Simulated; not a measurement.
# BH: geometry and frequencies at several levels

Wanted for BH: geometry and frequencies at several levels.

Method: the levels named in each step.

### Step 1. The structure to begin with

Bond lengths: B1–H2 1.241 Å.

Coordinates:

```xyz
2

B     0.0000    0.0000   -0.0378
H     0.0000    0.0000    1.2028
```

### Step 2. Frequencies, PBE0-D4/def2-TZVPP

File input.yaml:

```yaml
crystal:
  periodic: [false, false, false]
  atoms:
    - { symbol: B, position_ang: [0.0, 0.0, -0.03780444] }
    - { symbol: H, position_ang: [0.0, 0.0, 1.20284444] }
basis:
  gaussian: { orbitals: def2-TZVPP }
hamiltonian:
  xc: pbe0
  dispersion: d4
phonons: {}
```

The run is started by

```sh
dft run input.yaml --threads 1 --pin off --max-ram 2560MiB --backend cpu --events-out ev --progress --plain --runs-dir out
```

Further steps of the session: Relaxation, PBE-D4/def2-TZVPP; Frequencies, PBE-D4/def2-TZVPP; Relaxation, r2SCAN-D4/def2-TZVPP; Frequencies, r2SCAN-D4/def2-TZVPP; Relaxation, B3LYP-D4/def2-TZVPP; Frequencies, B3LYP-D4/def2-TZVPP; Relaxation, B2PLYP/def2-TZVPP; Frequencies, B2PLYP/def2-TZVPP.

**Question.** What will these runs give? Wanted: B1–H2 at B2PLYP/def2-TZVPP; frequencies at B2PLYP/def2-TZVPP.

**Answer**, as computed:

| quantity | value |
| --- | --- |
| B1–H2 at B2PLYP/def2-TZVPP | 1.228 Å |
| frequencies at B2PLYP/def2-TZVPP | 2399 cm⁻¹ |

The B–H distance spreads over 0.024 Å, from B2PLYP/def2-TZVPP (shortest) to PBE-D4/def2-TZVPP. Measured dipole moment of BH: 1.27 D (Liu, Meijer, Perez-Rios, Phys. Chem. Chem. Phys. 22 (2020) 24191). This calculation gives 1.62 D (+27.4 %). So large a miss can be the level of theory's own, or it may mean another phase, state or a wrong row. That is B2PLYP/def2-TZVPP. No mode is imaginary, so the geometry is a minimum.

**Sources of the measured values.**

The sharpest test is rotational. For ¹¹BH in its ground state, X¹Σ⁺ (v=0), the J=1–0 transition lies at 708309.211 MHz with hyperfine structure removed, uncertain by 9 kHz [5]. It was measured by millimetre-wave spectroscopy with fluorescence detection, in a supersonic beam made by photodissociating diborane in argon [5]. The frequency is close to 2B₀, not B₀ itself.

The same work gives ground-state ¹¹B constants: a quadrupole coupling eq₀Q of −6.43 ± 0.05 MHz and a nuclear spin-rotation constant of 0.410 ± 0.005 MHz [5]. Both test a calculation to about 1%.

Constants for the excited A¹Π (v=0) state come from fitting six components to the optical R(0) line [5] and are much coarser. The ¹¹B quadrupole couplings are eq₀Q = 30 ± 6 MHz and eq₂Q = −27 ± 6 MHz [5], good only for a rough comparison, and the sign and size of eq₂Q depend on the convention used to define it. The nuclear spin–electron orbital constants are 108 ± 11 MHz for ¹¹B and 36 ± 5 MHz for ¹H [5].

Reference works give a bond length of 1.232 Å [4] or 1.233 Å [6], and a harmonic frequency ωₑ of 2366.9 cm⁻¹ [4]. The latter compares directly with a computed harmonic frequency, not with an observed fundamental.

The compiled thermochemistry is looser. The standard enthalpy of formation of the gas is given as 443 ± 8 kJ/mol [1]; an older figure is 449.61 kJ/mol at 298 K [2, 3], with 446.4 kJ/mol at 0 K [3]. The older 298 K figure falls within the uncertainty of the first, so these values cannot separate methods that differ by a few kJ/mol.

The compiled bond enthalpy at 298 K is 79 ± 1 kcal/mol [7], and the atomization energy is 79.1 kcal/mol [8]. Both are old and appear low, since later work gives about 82 kcal/mol.

Zero-point motion, absent from a static calculation, lowers the dissociation energy by roughly 3 kcal/mol and the rotational frequency by roughly 2%.

Sources

[1] a printed reference work, on thermochemical and electrochemical data tables
[2] a printed reference work, on thermochemical data of aluminium and boron compounds
[3] a printed reference work, on gas-phase heats of formation of small molecules
[4] a printed reference work, on ab initio calculations of small molecule properties
[5] "Vibrational branching ratios and hyperfine structure of $^{11}$BH and its suitability for laser cooling" (2014, arXiv:1404.6174)
[6] a printed reference work, on bond force constants and lengths of diatomic molecules
[7] a printed reference work, on ionic radii and diatomic bond strengths tables
[8] a printed reference work, on bond energies and atomization of binary compounds

From Liu, Meijer, Perez-Rios, Phys. Chem. Chem. Phys. 22 (2020) 24191, for the gas of BH: dipole moment 1.27 D.

Timing: 9 timed runs behind this (inputs of 2 atoms) needed 1.7 to 12 s of wall time each (median 3.6 s), on one thread of Arm Neoverse N1. For example: PBE-D4/def2-TZVPP relaxation, 1.7 s; r2SCAN-D4/def2-TZVPP relaxation, 3.1 s; PBE-D4/def2-TZVPP vibrational analysis, 3.4 s; B3LYP-D4/def2-TZVPP vibrational analysis, 3.7 s; B2PLYP/def2-TZVPP relaxation, 4.1 s; B2PLYP/def2-TZVPP vibrational analysis, 12 s. Each time covers all that its run computed. The hosts were shared with other jobs. The program was a development build.
